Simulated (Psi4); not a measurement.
**UHF/def2-TZVPPD run of HO2 (hydroperoxy)**

Aim: the vertical electron affinity of HO2 (hydroperoxy) at UHF/def2-TZVPPD, from 2 runs. 

The results are computed with Psi4 1.11.

2 further runs of the same task are left out: 2 set aside as unsound or not needed.

**What is known from experiment.**

Laser magnetic resonance on the gaseous radical gives the rotational constants. An early determination, taken from a reference work, has A = 20.358 ± 0.003 cm⁻¹, B = 1.1179 ± 0.0008 cm⁻¹ and C = 1.0567 ± 0.0005 cm⁻¹ [3].

Matrix-isolation spectroscopy gives the vibrational fundamentals. A reference work lists the O–H stretch at 3414 cm⁻¹, the bend at 1389 cm⁻¹ and the O–O stretch at 1101 cm⁻¹ [8]. Infrared spectra of carbon-doped solid argon at 10 K, irradiated with vacuum-ultraviolet light, show a band at 1388.5 cm⁻¹ that is assigned to HOO and labelled ν₁ [7]. Its position is that of the bend, usually numbered ν₂. The O–H stretch needs the most care in a comparison: a harmonic calculation on the free molecule should lie higher by roughly 250 cm⁻¹, mostly through anharmonicity, with a matrix shift of some 20 cm⁻¹ included.

Electron spectroscopy of the gas gives a vertical ionisation energy of 11.5 eV for the outermost valence shell [1]. Another reference work gives a first ionisation energy of 11.35 ± 0.01 eV [2]. The lower figure is what would be expected of an adiabatic threshold, so the two need not conflict.

Thermochemical compilations give the enthalpy of formation of the gas from the elements. One evaluation has 15.2 kJ/mol at 0 K and 12.3 kJ/mol at 298 K [4]. An older 298 K value of 13.8 ± 3.3 kJ/mol [6] agrees with the latter within its uncertainty, whereas another old value, 22.2 ± 8 kJ/mol [5], is too high. Zero-point motion raises the 0 K enthalpy by roughly 15 kJ/mol over a purely electronic reaction energy, because the radical holds more zero-point energy than the H₂ and O₂ from which it is formed.

Sources

[1] a printed reference work, on molecular photoionization in astrophysics and aeronomy
[2] a printed reference work, on ionisation energies of gas-phase atoms and small molecules
[3] a printed reference work, on laser magnetic resonance spectra of gaseous free radicals
[4] a printed reference work, on gas-phase enthalpies of formation of atmospheric species
[5] a printed reference work, on heats of formation of free radicals
[6] a printed reference work, on standard thermodynamic properties of minerals and gases
[7] "Laboratory experiments on the low temperature formation of carbonaceous grains in the ISM" (2017, arXiv:1710.08445)
[8] a printed reference work, on vibrational frequencies of small inorganic molecules

This is context; the session makes no direct comparison.

## 1. The molecule

HO2: 3 atoms, total charge 0, spin state doublet. As SMILES, `[O]O`. The shape is that of a PBE0-D4/def2-TZVP optimisation.

Bond lengths: O1–O2 1.309 Å, O2–H3 0.975 Å. Angles: O1–O2–H3 105.8°.

## 2. Energy and forces at UHF/def2-TZVPPD

File ho2.json:

```json
{
  "schema_name": "qcschema_input",
  "schema_version": 1,
  "molecule": {
    "schema_name": "qcschema_molecule",
    "schema_version": 2,
    "symbols": ["O", "O", "H"],
    "geometry": [-0.67113623, 1.78002752, -0.16752422, -0.46211363, -0.67916757, -0.32586437, 1.13324986, -1.10085995, 0.49338859],
    "molecular_charge": 0,
    "molecular_multiplicity": 2,
    "fix_symmetry": "c1"
  },
  "driver": "gradient",
  "model": {
    "method": "scf",
    "basis": "def2-TZVPPD"
  },
  "keywords": {
    "reference": "uhf",
    "puream": true,
    "e_convergence": 1e-09,
    "d_convergence": 1e-08,
    "scf_type": "pk",
    "maxiter": 100,
    "scf_properties": ["QUADRUPOLE", "MAYER_INDICES", "DIPOLE"]
  }
}
```

Command:

```
$ psi4 --qcschema ho2.json -n 1 --memory 2200MB
```

stdout:

```text
[...]
  Running in c1 symmetry.
[...]
  Nuclear repulsion =   32.530556958490422
[...]
  Multiplicity = 2
[...]
  Nalpha       = 9
  Nbeta        = 8
[...]
    Number of basis functions: 97
[...]
   @UHF iter   1:  -150.18298319639152   -7.33045e-01   3.20978e-03 ADIIS/DIIS
[...]
   @UHF iter  16:  -150.24601864912407   -1.74225e-11   9.78563e-09 DIIS
[...]
   @S^2 Observed:                7.630967094E-01
[...]
    Orbital Energies [Eh]
    ---------------------
    Alpha Occupied:
       1A    -20.684454     2A    -20.674223     3A     -1.588669
       4A     -1.203281     5A     -0.778294     6A     -0.762458
       7A     -0.681712     8A     -0.524220     9A     -0.518782
    Alpha Virtual:
      10A      0.068847    11A      0.088395    12A      0.125139
      13A      0.126078    14A      0.160986    15A      0.164576
      16A      0.167092    17A      0.247928    18A      0.265375
      19A      0.276508    20A      0.326237    21A      0.346880
      22A      0.410713    23A      0.492691    24A      0.509720
      25A      0.517742    26A      0.558513    27A      0.580019
[...]
  @UHF Final Energy:  -150.24601864912407
   => Energetics <=
    Nuclear Repulsion Energy =             32.5305569584904219
    One-Electron Energy =                -271.7300128337309388
    Two-Electron Energy =                  88.9534372261164350
    Total Energy =                       -150.2460186491240961
  UHF NO Occupations:
  HONO-2 :    7  A 1.9978744
  HONO-1 :    8  A 1.9968358
[...]
 Multipole Moments:
 ------------------------------------------------------------------------------------
     Multipole            Electronic (a.u.)      Nuclear  (a.u.)        Total (a.u.)
 ------------------------------------------------------------------------------------
 L = 1.  Multiply by 2.5417464519 to convert [e a0] to [Debye]
 Dipole X            :         -0.1864763            0.8880226            0.7015463
 Dipole Y            :          0.4429857           -0.7976444           -0.3546587
 Dipole Z            :         -0.0000000           -0.0000000           -0.0000000
 Magnitude           :                                                    0.7860980
 L = 2.  Multiply by 1.3450342976 to convert [e a0^2] to [Debye ang]
 Quadrupole XX       :        -10.3616817            3.3040887           -7.0575929
 Quadrupole XY       :          2.6721585           -3.9949224           -1.3227640
[...]
  -Total Gradient:
     Atom            X                  Y                   Z
    ------   -----------------  -----------------  -----------------
       1       -0.000070243999     0.008644173256     0.000000000000
       2       -0.028586230965    -0.002297411009    -0.000000000000
       3        0.028656474964    -0.006346762248    -0.000000000000
[...]
```

The result, in JSON:

```text
{
 "driver": "gradient",
 "model": {
  "method": "scf",
  "basis": "def2-TZVPPD"
 },
 "success": true,
 "return_result": [-7.02439985242713e-05, 0.008644173255747123, 5.284219670210534e-17, -0.02858623096525137, -0.0022974110090900612, -2.819715978832383e-17, 0.02865647496379292, -0.0063467622477015595, -2.4645036953147246e-17],
 "properties": {
  "calcinfo_nbasis": 97,
  "calcinfo_nmo": 97,
  "calcinfo_nalpha": 9,
  "calcinfo_nbeta": 8,
  "calcinfo_natom": 3,
  "nuclear_repulsion_energy": 32.53055695849042,
  "return_energy": -150.24601864912407,
  "return_gradient": [-7.02439985242713e-05, 0.008644173255747123, 5.284219670210534e-17, -0.02858623096525137, -0.0022974110090900612, -2.819715978832383e-17, 0.02865647496379292, -0.0063467622477015595, -2.4645036953147246e-17],
  "scf_one_electron_energy": -271.73001283373094,
  "scf_two_electron_energy": 88.95343722611643,
  "scf_dipole_moment": [0.7015462896025901, -0.354658748840595, -2.1668708638140276e-15],
  "scf_total_energy": -150.24601864912407,
  "scf_total_gradient": [-7.02439985242713e-05, 0.008644173255747123, 5.284219670210534e-17, -0.02858623096525137, -0.0022974110090900612, -2.819715978832383e-17, 0.02865647496379292, -0.0063467622477015595, -2.4645036953147246e-17],
  "scf_iterations": 16
 }
}
```

It took 13 s on 1 thread of Intel Xeon at 2.50GHz (Skylake/Cascade Lake), shared host; peak memory 0.36 GiB.

## 3. The singlet anion, same level

File ho2.py:

```python
import psi4

psi4.set_memory('2200 MB')
psi4.set_num_threads(1)
psi4.core.set_output_file('run.log', False)

geom = psi4.geometry("""
-1 1
O
O 1 1.308727
H 2 0.97492 1 105.80222
units angstrom
symmetry c1
no_reorient
no_com
""")

psi4.set_options(dict(basis='def2-TZVPPD', puream=True, e_convergence=1e-09, d_convergence=1e-08, scf_type='pk'))

e_tot = psi4.gradient("scf", molecule=geom)
print('gradient / Eh bohr^-1')
print(e_tot.np.round(6))
```

Command:

```
$ python ho2.py
```

run.log:

```text
[...]
  Running in c1 symmetry.
[...]
  Nuclear repulsion =   32.530561813267639
[...]
  Multiplicity = 1
[...]
  Nalpha       = 9
  Nbeta        = 9
[...]
    Number of basis functions: 97
[...]
   @RHF iter   1:  -150.08317471083760   -6.33236e-01   5.36192e-03 ADIIS/DIIS
[...]
   @RHF iter  12:  -150.21123975255702   -1.99236e-11   9.24663e-09 DIIS
[...]
    Orbital Energies [Eh]
    ---------------------
    Doubly Occupied:
       1A    -20.323442     2A    -20.216022     3A     -1.189652
       4A     -0.790085     5A     -0.415863     6A     -0.328157
       7A     -0.301452     8A     -0.101154     9A     -0.065628
[...]
  @RHF Final Energy:  -150.21123975255702
   => Energetics <=
    Nuclear Repulsion Energy =             32.5305618132676386
    One-Electron Energy =                -278.0206945321846206
    Two-Electron Energy =                  95.2788929663599617
    Total Energy =                       -150.2112397525570202
[...]
 Multipole Moments:
 ------------------------------------------------------------------------------------
     Multipole            Electronic (a.u.)      Nuclear  (a.u.)        Total (a.u.)
 ------------------------------------------------------------------------------------
 L = 1.  Multiply by 2.5417464519 to convert [e a0] to [Debye]
 Dipole X            :         -0.2745813            0.8522822            0.5777008
 Dipole Y            :         -0.0744502           -0.8357249           -0.9101751
 Dipole Z            :          0.0000000            0.0000000            0.0000000
 Magnitude           :                                                    1.0780338
[...]
  -Total Gradient:
     Atom            X                  Y                   Z
    ------   -----------------  -----------------  -----------------
       1        0.002064908000    -0.111721479463    -0.000000000000
       2       -0.034194503435     0.117933685640     0.000000000000
       3        0.032129595436    -0.006212206176    -0.000000000000
[...]
```

The script printed:

```text
gradient / Eh bohr^-1
[[ 0.002065 -0.111721 -0.      ]
 [-0.034195  0.117934  0.      ]
 [ 0.03213  -0.006212 -0.      ]]
```

Wall time 14 s (1 thread of Intel Xeon at 2.50GHz (Skylake/Cascade Lake), shared host); peak memory 0.36 GiB.

## 4. What came out

At UHF/def2-TZVPPD:

```
                                                            quantity          value
                                           doublet HO2: total energy  -150.24602 Eh
                                          doublet HO2: dipole moment         2.00 D
                     doublet HO2: HOMO energy (highest over α and β)      -13.12 eV
                      doublet HO2: LUMO energy (lowest over α and β)        1.87 eV
                                                   doublet HO2: ⟨S²⟩          0.763
                               doublet HO2: largest force on an atom     1.509 eV/Å
                                         singlet anion: total energy  -150.21124 Eh
                                          singlet anion: HOMO energy       -1.79 eV
                                          singlet anion: LUMO energy        6.25 eV
singlet anion: HOMO–LUMO gap (to an unbound level, set by the basis)        8.03 eV
                             singlet anion: largest force on an atom     6.314 eV/Å
                   vertical electron affinity (to the singlet anion)      -0.946 eV
```

**Reading.** The anion lies 0.95 eV (21.8 kcal/mol) above the neutral: the electron isn't bound at this level, and such a value depends on the basis. Hartree–Fock misses the correlation that binds many anions. The largest force (doublet HO2) is 1.51 eV/Å: the shape isn't a stationary point for this species at this level.
